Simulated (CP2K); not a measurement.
# SVWN5/cc-pVTZ run of LiH (SMILES [LiH])

What is the energy change on altering one bond length of LiH at SVWN5/cc-pVTZ? 

Program for the calculation: CP2K 2026.2.

**Experimental background.**

Lithium hydride, LiH, free molecule: measured properties

For the X ¹Σ⁺ ground state, reference works give an equilibrium bond length of 1.596 Å [7], with 1.59535 Å [9] and 1.60 Å [10] as further compiled values. The harmonic wavenumber ω_e is 1405.6 cm⁻¹ [7] or 1405.7 cm⁻¹ [6], and the rotational constant B_e is 7.514 cm⁻¹ [7]. Taken with the bond length, this B_e fits ⁷LiH. A rotational constant given simply as B, 7.51 cm⁻¹ [8], matches B_e and not the slightly smaller constant of the vibrational ground level.

The compiled dipole moments are 5.884 D [11], 5.88 D [10] and −5.882 D [12]. The last follows a convention in which a positive sign would put the negative charge on lithium [12], so its minus sign means Li⁺H⁻.

Three lines of the A ¹Σ⁺ – X ¹Σ⁺ system of ⁷LiH were measured by laser-induced fluorescence in a cold supersonic beam, with lithium supplied by laser ablation [5]. From v″ = 0 to v′ = 3, R(0) lies at 805798.1 GHz and R(1) at 805702.4 GHz; from v″ = 1 to v′ = 6, R(0) lies at 797837.6 GHz [5]. The wavemeter's absolute accuracy was ±0.6 GHz, and the frequencies agree with earlier tabulated ones or, for untabulated lines, with values from Dunham coefficients [5]. Each is a transition between single rovibrational levels, to be compared with a calculated level difference and not with a vertical excitation energy.

The compiled energy for dissociation into gaseous atoms is 56 kcal/mol at 0 K [3], and the bond enthalpy at 298 K is 56.91 ± 0.01 kcal/mol [1]. The zero-point energy, about 2 kcal/mol, has to be added to the 0 K value before it is compared with a calculated well depth. The standard enthalpy of formation of the gas is 139.2 kJ/mol [15], which is consistent with the 298 K bond enthalpy.

The compiled electron affinity is 0.342 ± 0.012 eV [4]. Two further compiled values belong to the deuterated molecule, LiD: a first ionization energy of 7.7 ± 0.1 eV [13], and a quadrupole coupling eqQ at the deuteron of 0.033 ± 0.001 MHz, from molecular beam resonance [14]. The isotope shift of the ionization energy is well below the quoted uncertainty.

One compiled dissociation energy, 2.43 eV, is labelled as a room-temperature value [2]. The label is doubtful, since the figure matches the 0 K energy and falls below the 298 K enthalpy.

Sources

[1] a printed reference work, on ionic radii and diatomic bond strengths tables
[2] a printed reference work, on covalent bonding in s-state diatomic molecules
[3] a printed reference work, on heats of formation and dissociation energies
[4] a printed reference work, on electron affinities of molecules and radicals
[5] "A supersonic beam of cold lithium hydride molecules" (2006, arXiv:physics/0612163)
[6] a printed reference work, on ab initio calculations of small molecule properties
[7] a printed reference work, on spectroscopic constants of diatomic molecules
[8] a printed reference work, on rotational energy levels and spectroscopy of linear molecules
[9] a printed reference work, on spectroscopic constants of diatomic molecules
[10] a printed reference work, on bond lengths and dipole moments of small molecules
[11] a printed reference work, on electric dipole moments of small molecules
[12] a printed reference work, on semiempirical orbital calculations compared with observed diatomic molecules
[13] a printed reference work, on gas-phase ionization energies and ion formation enthalpies
[14] a printed reference work, on hyperfine interactions from molecular beam resonance spectroscopy
[15] a printed reference work, on thermodynamic formation data for lead, lithium, magnesium compounds

This is context; the session makes no direct comparison.

## 1. The system as given

LiH: 2 atoms, total charge 0, spin state singlet. As SMILES, `[LiH]`. The bond length is the measured one.

Bond lengths: Li1–H2 1.596 Å.

## 2. A single-point energy at SVWN5/cc-pVTZ

The input, molecule.inp:

```
&GLOBAL
    PROJECT_NAME molecule
    RUN_TYPE ENERGY
    PRINT_LEVEL MEDIUM
&END GLOBAL

&FORCE_EVAL
    METHOD QUICKSTEP
    &DFT
        BASIS_SET_FILE_NAME ./cc_pvtz.basis
        POTENTIAL_FILE_NAME POTENTIAL
        ! Quickstep
        &QS
            METHOD GAPW
            EPS_DEFAULT 1.0E-10
        &END QS
        &MGRID
            CUTOFF 280
            REL_CUTOFF 50
            NGRIDS 4
        &END MGRID
        &POISSON
            PERIODIC NONE
            POISSON_SOLVER MULTIPOLE
        &END POISSON
        ! SCF settings
        &SCF
            SCF_GUESS ATOMIC
            EPS_SCF 1.0E-07
            MAX_SCF 150
            ADDED_MOS 10
            &DIAGONALIZATION
                ALGORITHM STANDARD
            &END DIAGONALIZATION
            &MIXING
                METHOD DIRECT_P_MIXING
                ALPHA 0.4
            &END MIXING
        &END SCF
        &XC
            &XC_FUNCTIONAL
                &LDA_X
                &END LDA_X
                &LDA_C_VWN
                &END LDA_C_VWN
            &END XC_FUNCTIONAL
        &END XC
        &PRINT
            &MOMENTS
                PERIODIC F
                REFERENCE COM
                MAX_MOMENT 1
            &END MOMENTS
            &MO ON
                ENERGIES T
                OCCUPATION_NUMBERS T
                NDIGITS 6
                &EACH
                    QS_SCF 0
                &END EACH
                ADD_LAST NUMERIC
            &END MO
            &LOWDIN ON
            &END LOWDIN
            &HIRSHFELD OFF
            &END HIRSHFELD
            &MO_MOLDEN ON
                NDIGITS 8
            &END MO_MOLDEN
        &END PRINT
    &END DFT
    ! atoms, cell and kinds
    &SUBSYS
        ! box in angstrom
        &CELL
            ABC 9.4 9.4 11
            PERIODIC NONE
        &END CELL
        &COORD
            UNIT bohr
            Li     0.0000000     0.0000000     0.0000000
            H      0.0000000     0.0000000     3.0154360
        &END COORD
        &TOPOLOGY
            &CENTER_COORDINATES
            &END CENTER_COORDINATES
        &END TOPOLOGY
        &KIND Li
            BASIS_SET cc-pVTZ
            POTENTIAL ALL
            LEBEDEV_GRID 194
            RADIAL_GRID 100
        &END KIND
        &KIND H
            BASIS_SET cc-pVTZ
            POTENTIAL ALL
            LEBEDEV_GRID 194
            RADIAL_GRID 100
        &END KIND
    &END SUBSYS
&END FORCE_EVAL
```

Command:

```bash
$ OMP_NUM_THREADS=1 cp2k.psmp molecule.inp > molecule.out
```

What it wrote (excerpt; [...] marks lines left out):

```text
CP2K| version string:                                       CP2K version 2026.2
[...]
 GLOBAL| Method name                                                        CP2K
[...]
 GLOBAL| Run type                                                         ENERGY
[...]
 DFT| Spin restricted Kohn-Sham (RKS) calculation                            RKS
 DFT| Multiplicity                                                             1
[...]
 DFT| Charge                                                                   0
[...]
 FUNCTIONAL| LDA_X:
[...]
 FUNCTIONAL| LDA_C_VWN:
[...]
 QS| Method:                                                                GAPW
[...]
 QS| Density cutoff [a.u.]:                                                140.0
[...]
 QS| Relative density cutoff [a.u.]:                                        25.0
[...]
                             - Atoms:                                          2
[...]
                             - Spherical basis functions:                     44
[...]
 Number of electrons:                                                          4
[...]
     1 P_Mix/Diag. 0.40E+00    0.4     1.18510919        -7.8223662719 -7.82E+00
[...]
    14 DIIS/Diag.  0.82E-08    0.5     0.00000009        -7.9181648061  1.24E-14
  *** SCF run converged in    14 steps ***
[...]
  Overlap energy of the core charge distribution:               0.00000000001547
  Self energy of the core charge distribution:                 -7.75760677378165
  Core Hamiltonian energy:                                      0.68726568413427
  Hartree energy:                                               3.23593794246538
  Exchange-correlation energy:                                 -1.31186303035420
[...]
                     Mulliken Population Analysis
 #  Atom  Element  Kind  Atomic population                           Net charge
       1     Li       1          2.960847                              0.039153
       2     H        2          1.039153                             -0.039153
 # Total charge                              4.000000                 -0.000000
[...]
  Dipole moment [Debye]
    X= -0.1920356E-10 Y= -0.1920403E-10 Z= -0.5594428E+01  Total=      5.5944283
 ENERGY| Total FORCE_EVAL ( QS ) energy [hartree]             -7.918164806119021
[...]
```

Run time: 7.5 s. Hardware: 1 thread of Arm Neoverse V1, shared host; peak memory 0.52 GiB.

## 3. The distorted shape, same level

The input, molecule.xyz:

```xyz
2

Li     0.000000     0.000000    -1.276600
H      0.000000     0.000000     1.595700
```

The input, molecule.inp:

```
&GLOBAL
  PROJECT molecule
  RUN_TYPE ENERGY
  PRINT_LEVEL MEDIUM
&END
&FORCE_EVAL
  METHOD QS
  &DFT
    BASIS_SET_FILE_NAME ./cc_pvtz.basis
    POTENTIAL_FILE_NAME POTENTIAL
    ! Quickstep
    &QS
      METHOD GAPW
      EPS_DEFAULT 1.0E-10
    &END
    &MGRID
      CUTOFF 280
      REL_CUTOFF 50
      NGRIDS 4
    &END
    &POISSON
      PERIODIC NONE
      POISSON_SOLVER MULTIPOLE
    &END
    ! self-consistent field
    &SCF
      SCF_GUESS ATOMIC
      EPS_SCF 1.0E-07
      MAX_SCF 100
      ADDED_MOS 5
      &DIAGONALIZATION
        ALGORITHM STANDARD
      &END
      &MIXING
        METHOD DIRECT_P_MIXING
        ALPHA 0.4
      &END
    &END
    &XC
      &XC_FUNCTIONAL
        &LDA_X
        &END
        &LDA_C_VWN
        &END
      &END
    &END
    &PRINT
      &MOMENTS
        PERIODIC F
        REFERENCE COM
        MAX_MOMENT 1
      &END
      &MO ON
        ENERGIES T
        OCCUPATION_NUMBERS T
        NDIGITS 6
        &EACH
          QS_SCF 0
        &END
        ADD_LAST NUMERIC
      &END
      &LOWDIN ON
      &END
      &HIRSHFELD OFF
      &END
      &MO_MOLDEN ON
        NDIGITS 8
      &END
    &END
  &END
  &SUBSYS
    ! box in angstrom
    &CELL
      ABC 9.4 9.4 12.3
      PERIODIC NONE
    &END
    &TOPOLOGY
      COORD_FILE_NAME molecule.xyz
      COORD_FILE_FORMAT XYZ
      &CENTER_COORDINATES
      &END
    &END
    &KIND Li
      BASIS_SET cc-pVTZ
      POTENTIAL ALL
      LEBEDEV_GRID 194
      RADIAL_GRID 100
    &END
    &KIND H
      BASIS_SET cc-pVTZ
      POTENTIAL ALL
      LEBEDEV_GRID 194
      RADIAL_GRID 100
    &END
  &END
&END
```

Command:

```bash
$ OMP_NUM_THREADS=1 cp2k.psmp -i molecule.inp -o molecule.out
```

What it wrote (excerpt; [...] marks lines left out):

```text
CP2K| version string:                                       CP2K version 2026.2
[...]
 GLOBAL| Method name                                                        CP2K
[...]
 GLOBAL| Run type                                                         ENERGY
[...]
 DFT| Spin restricted Kohn-Sham (RKS) calculation                            RKS
 DFT| Multiplicity                                                             1
[...]
 DFT| Charge                                                                   0
[...]
 FUNCTIONAL| LDA_X:
[...]
 FUNCTIONAL| LDA_C_VWN:
[...]
 QS| Method:                                                                GAPW
[...]
 QS| Density cutoff [a.u.]:                                                140.0
[...]
 QS| Relative density cutoff [a.u.]:                                        25.0
[...]
                             - Atoms:                                          2
[...]
                             - Spherical basis functions:                     44
[...]
 Number of electrons:                                                          4
[...]
     1 P_Mix/Diag. 0.40E+00    0.5     0.68971620        -7.7908855592 -7.79E+00
[...]
    14 DIIS/Diag.  0.26E-07    0.5     0.00000006        -7.8630944459 -3.55E-15
  *** SCF run converged in    14 steps ***
[...]
  Overlap energy of the core charge distribution:               0.00000000000000
  Self energy of the core charge distribution:                 -7.75760677378165
  Core Hamiltonian energy:                                      0.54669388844923
  Hartree energy:                                               3.34957026153974
  Exchange-correlation energy:                                 -1.22522006201033
[...]
                     Mulliken Population Analysis
 #  Atom  Element  Kind  Atomic population                           Net charge
       1     Li       1          2.715834                              0.284166
       2     H        2          1.284166                             -0.284166
 # Total charge                              4.000000                  0.000000
[...]
  Dipole moment [Debye]
    X= -0.4556817E-10 Y= -0.4557023E-10 Z= -0.7429943E+01  Total=      7.4299428
 ENERGY| Total FORCE_EVAL ( QS ) energy [hartree]             -7.863094445903156
[...]
```

Run time: 8.4 s. Hardware: 1 thread of Arm Neoverse V1, shared host; peak memory 0.54 GiB.

## 4. What came out

Level: SVWN5/cc-pVTZ.

| quantity | value |
| --- | --- |
| first shape: total energy | -7.91816 Eh |
| first shape: dipole moment | 5.59 D |
| first shape: HOMO energy | -4.36 eV |
| first shape: LUMO energy | -1.44 eV |
| first shape: HOMO–LUMO gap | 2.92 eV |
| distorted shape: total energy | -7.86309 Eh |
| distorted shape: dipole moment | 7.43 D |
| distorted shape: HOMO energy | -3.86 eV |
| distorted shape: LUMO energy | -2.64 eV |
| distorted shape: HOMO–LUMO gap | 1.21 eV |
| energy change with the Li1–H2 bond stretched from 1.596 to 2.872 Å | 1.499 eV |

**Reading.** One bond (distorted shape) is far stretched, which a spin-restricted single reference describes badly; a broken-symmetry solution may lie lower. With the Li1–H2 bond stretched from 1.596 to 2.872 Å the energy rises by 1.50 eV (145 kJ/mol). The first shape isn't relaxed at this level, so the change isn't measured from a minimum. A restricted reference can't describe the breaking bond well at this length.
